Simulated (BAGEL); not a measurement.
**CH2F2 (difluoromethane): a chain of runs**

We compute the energy (HF/cc-pVDZ), then a single-point energy (NEVPT2(2,2)/cc-pVDZ), then the energy (CASPT2(2,2)/cc-pVDZ) of CH2F2 (difluoromethane). 

Program for the calculation: BAGEL 1.2.2.

1 further run of the same task is left out (set aside as unsound or not needed).

**Experimental background.**

Difluoromethane is a near-prolate asymmetric top, and its rotational constants are A = 1.639, B = 0.354 and C = 0.309 cm⁻¹ [4]. Compiled values of the gas-phase electric dipole moment are 1.97 D [8], 1.978 D [9] and 6.54 × 10⁻³⁰ C m [7]; the last is an older value and, once converted, slightly below the other two.

Three ground-state vibrational wavenumbers come from an older compilation: 1508 cm⁻¹ for the CH₂ deformation ν₂, 1079 cm⁻¹ for the C–F stretch ν₃ and 532 cm⁻¹ for the CF₂ deformation ν₄ [12]. The ν₃ value is unusual, since this fundamental is normally placed near 1110 cm⁻¹.

The standard enthalpy of formation of the gas is given as −452.2 kJ/mol [5] and −452.3 kJ/mol [6]. An older compiled value, −106.3 kcal/mol [2], is less negative by about 7 kJ/mol. The atomization enthalpy of 420.1 kcal/mol [2] probably rests on that older value and would then be slightly too low. A static calculation leaves out the zero-point energy, roughly 20 kcal/mol, and so gives a larger atomization energy than the measured enthalpy.

The first ionisation energy is 12.71 eV [10]. Dissociative photoionization to CHF₂⁺ and a hydrogen atom has a 0 K onset of 13.060 ± 0.015 eV [1]. The C 1s binding energy, from X-ray photoelectron spectroscopy of the gas, is 296.4 ± 0.2 eV [3].

In the vacuum-ultraviolet absorption spectrum, the first band is centred on 9.28 eV, a value quoted from earlier work that compared absorption with fluorescence [11]. The second band, recorded with synchrotron radiation on commercial gas at room temperature, is most intense at 10.285 eV, above its apparent onset; it is assigned to a Rydberg state with n = 3, whereas the first band is described as largely valence in character [11]. In a reanalysed earlier spectrum, a peak at 11.732 eV is assigned, with the help of a calculation, to the 3¹B₁ valence state, which accounts for some of the peaks in the third band but not for its whole range [11]. The most intense band of the spectrum, also from earlier data, is about 2 eV wide with a broad maximum near 15.7 eV; it overlaps the band before it and is held to contain both valence and Rydberg states, so the maximum is not the energy of a single transition [11].

Sources

[1] a printed reference work, on dissociative photoionization thermochemistry of fluorinated ethenes
[2] a printed reference work, on atomization energies and formation heats of organic molecules
[3] a printed reference work, on core-level binding energies of small gas molecules
[4] a printed reference work, on rotational constants, vibrational frequencies and rotation barriers of molecules
[5] a printed reference work, on standard thermodynamic properties of carbon compounds
[6] a printed reference work, on standard thermodynamic properties of chemical substances
[7] a printed reference work, on molecular polarisabilities and hyperpolarisabilities of small molecules
[8] a printed reference work, on gas-phase electric dipole moments of small molecules
[9] a printed reference work, on electric dipole moments of small molecules
[10] a printed reference work, on gas-phase proton affinities and ionisation energies
[11] "The valence and Rydberg states of difluoromethane: A combined experimental vacuum ultraviolet spectrum absorption and theoretical study by ab initio configuration interaction and density functional computations" (2023, arXiv:2307.13354)
[12] a printed reference work, on photoelectron spectra of fluoromethanes and halogenated ethane

The runs below aren't set against these values.

**1. The molecule**

The species is CH2F2 (5 atoms), meant as a singlet with charge 0. SMILES: `FCF`. The C2–F3 distance was set to 2.162 Å, away from the relaxed value. At this shape a bond of the SMILES string is far longer than usual.

Bond lengths: F1–C2 1.351 Å, C2–H4 1.093 Å, C2–H5 1.094 Å. Angles: F1–C2–H4 108.8°, F1–C2–H5 108.8°, H4–C2–H5 113.0°. A long bond or contact: C2–F3 2.162 Å.

**2. The energy at HF/cc-pVDZ (density fitting with svp-jkfit) (run 1)**

The input, hf.json:

```json
{ "bagel" : [

{
  "title" : "molecule",
  "basis" : "cc-pvdz.json",
  "df_basis" : "svp-jkfit",
  "angstrom" : "true",
  "geometry" : [
    { "atom" : "F", "xyz" : [   -1.721520,    0.288577,    0.221015 ] },
    { "atom" : "C", "xyz" : [   -0.638120,    0.080477,   -0.559585 ] },
    { "atom" : "F", "xyz" : [    1.090500,   -0.179200,    0.713200 ] },
    { "atom" : "H", "xyz" : [   -0.790920,   -0.835523,   -1.136785 ] },
    { "atom" : "H", "xyz" : [   -0.482920,    0.961577,   -1.188385 ] }
  ]
},
{ "title" : "hf" },
{ "title" : "print", "file" : "orbitals.molden", "orbitals" : "true" }

]}
```

The basis set cc-pVDZ is read from a file made from the Basis Set Exchange's data (not shown).

On the command line:

```console
BAGEL_NUM_THREADS=1 BAGEL hf.json > hf.out
```

Standard output:

```text
* using 1 threads per process

  ===============================================================
  ===============================================================

  *** Geometry ***

  { "atom" : "F", "xyz" : [     -3.253201,      0.545331,      0.417658 ] },
  { "atom" : "C", "xyz" : [     -1.205872,      0.152079,     -1.057462 ] },
  { "atom" : "F", "xyz" : [      2.060746,     -0.338639,      1.347753 ] },
  { "atom" : "H", "xyz" : [     -1.494622,     -1.578910,     -2.148212 ] },
  { "atom" : "H", "xyz" : [     -0.912587,      1.817117,     -2.245722 ] },

  Number of auxiliary basis functions:      265

  Since a DF basis is specified, we compute 2- and 3-index integrals:
    o Being stored without compression. Storage requirement is 0.006 GB

  Number of basis functions:       52
  Number of electrons      :       26

    * METHOD: MOLECULE                             0.05

  *** RHF ***

  === Nuclear Repulsion ===
    63.5560316444

      * DIIS with orbital gradients will be used.

  === RHF iteration (cc-pvdz.json) ===
      0       -237.47332678          0.02641483           0.01
      1       -237.50389372          0.02920276           0.01
      2       -237.74893498          0.00293688           0.01
[... 12 lines of this table left out ...]
     15       -237.75273089          0.00000001           0.01
    * SCF iteration converged.

    * Permanent dipole moment:
           (    1.259395,    -0.166553,     1.715749) a.u.

    * METHOD: HF                                   0.19

    * METHOD: PRINT                                0.01

  ===============================================================
```

It took 0.48 s on 1 thread of Arm Neoverse V2, shared host; peak memory 0.14 GiB.

**3. A single-point energy at NEVPT2(2,2)/cc-pVDZ (density fitting with svp-jkfit) (run 2)**

The input, calc.json:

```json
{ "bagel" : [

{
  "title" : "molecule",
  "basis" : "cc-pvdz.json",
  "df_basis" : "svp-jkfit",
  "angstrom" : "true",
  "geometry" : [
    { "atom" : "F", "xyz" : [      -1.721520,       0.288577,       0.221015 ] },
    { "atom" : "C", "xyz" : [      -0.638120,       0.080477,      -0.559585 ] },
    { "atom" : "F", "xyz" : [       1.090500,      -0.179200,       0.713200 ] },
    { "atom" : "H", "xyz" : [      -0.790920,      -0.835523,      -1.136785 ] },
    { "atom" : "H", "xyz" : [      -0.482920,       0.961577,      -1.188385 ] }
  ]
},

{ "title" : "hf", "charge" : 0 },

{
  "title" : "nevpt2",
  "nstate" : 1,
  "nact" : 2,
  "nclosed" : 12,
  "charge" : 0,
  "active" : [13, 14],
  "maxiter" : 200,
  "natocc" : "true",
  "ncore" : 3
},

{ "title" : "print", "file" : "orbitals.molden", "orbitals" : "true" }

]}
```

The basis set cc-pVDZ is read from a file made from the Basis Set Exchange's data (not shown).

On the command line:

```console
BAGEL_NUM_THREADS=1 BAGEL calc.json > calc.out
```

Standard output:

```text
* using 1 threads per process

  ===============================================================
  ===============================================================

  *** Geometry ***

[... 29 lines left out ...]
    * SCF iteration converged.
[... 1 line left out ...]
    * Permanent dipole moment:
[... 28 lines left out ...]
    * Second-order optimization converged. *
[... 9 lines left out ...]
     * ci vector, state   0, <S^2> = 0.0000
       2.     0.9351448510
       .2    -0.3542655890

  === DF-NEVPT2 calculation ===

    * 3-index integral transformation done
    * assembly done

      NEVPT2 correlation energy:   -0.4707996041      0.04

          (+0)     -0.3544069657
          (+0)'    -0.0336539880
          (+1)     -0.0251978557
          (+1)'    -0.0000000000
          (+2)     -0.0010171160
          (-1)     -0.0545151963
          (-1)'     0.0000000000
          (-2)     -0.0020084822

      NEVPT2 total energy:       -238.2922263206

    * METHOD: NEVPT2                               1.39

    * METHOD: PRINT                                0.01

  ===============================================================
```

Wall time 1.9 s (1 thread of Arm Neoverse V2, shared host); peak memory 0.14 GiB.

**4. A single-point energy at CASPT2(2,2)/cc-pVDZ (density fitting with svp-jkfit) (run 3)**

The input, job.json:

```json
{ "bagel" : [

{
  "title" : "molecule",
  "basis" : "cc-pvdz.json",
  "df_basis" : "svp-jkfit",
  "angstrom" : true,
  "geometry" : [
    { "atom" : "F", "xyz" : [   -1.721520,    0.288577,    0.221015 ] },
    { "atom" : "C", "xyz" : [   -0.638120,    0.080477,   -0.559585 ] },
    { "atom" : "F", "xyz" : [    1.090500,   -0.179200,    0.713200 ] },
    { "atom" : "H", "xyz" : [   -0.790920,   -0.835523,   -1.136785 ] },
    { "atom" : "H", "xyz" : [   -0.482920,    0.961577,   -1.188385 ] }
  ]
},
{ "title" : "hf" },
{ "title" : "casscf", "nstate" : 1, "nact" : 2, "nclosed" : 12, "active" : [13, 14], "maxiter" : 200, "natocc" : true },
{ "title" : "print", "file" : "orbitals.molden", "orbitals" : true },
{ "title" : "smith", "method" : "caspt2", "ms" : true, "xms" : true, "sssr" : true, "shift" : 0.2, "shift_imag" : true, "ncore" : 3 }

]}
```

The basis set cc-pVDZ is read from a file made from the Basis Set Exchange's data (not shown).

On the command line:

```console
BAGEL_NUM_THREADS=1 BAGEL job.json > job.out
```

Standard output:

```text
* using 1 threads per process

  ===============================================================
  ===============================================================

  *** Geometry ***

[... 31 lines left out ...]
    * Permanent dipole moment:
[... 37 lines left out ...]
     * ci vector, state   0, <S^2> = 0.0000
[... 21 lines left out ...]
       #      aibj      arbs      arbi      airj      risj      airs      arst      rist         Etot      error   time
[... 8 lines left out ...]
      ------------------------------------------------------------------------------------------------------------------

    * CASPT2 energy : state  0     -238.2980994266
        w/o shift correction       -238.2967206987
        reference weight              0.8982081120

    * METHOD: SMITH                                0.14

  ===============================================================
```

It took 1.7 s on 1 thread of Arm Neoverse V2, shared host; peak memory 0.14 GiB.

**5. Summary of results**

| quantity | value |
| --- | --- |
| run 1, HF/cc-pVDZ: total energy | -237.75273 Eh |
| run 1, HF/cc-pVDZ: dipole moment | 5.43 D |
| run 1, HF/cc-pVDZ: HOMO energy | -12.66 eV |
| run 1, HF/cc-pVDZ: LUMO energy | 0.64 eV |
| run 1, HF/cc-pVDZ: HOMO–LUMO gap | 13.30 eV |
| run 2, NEVPT2(2,2)/cc-pVDZ: total energy | -238.29223 Eh |
| run 3, CASPT2(2,2)/cc-pVDZ: total energy | -238.29810 Eh |
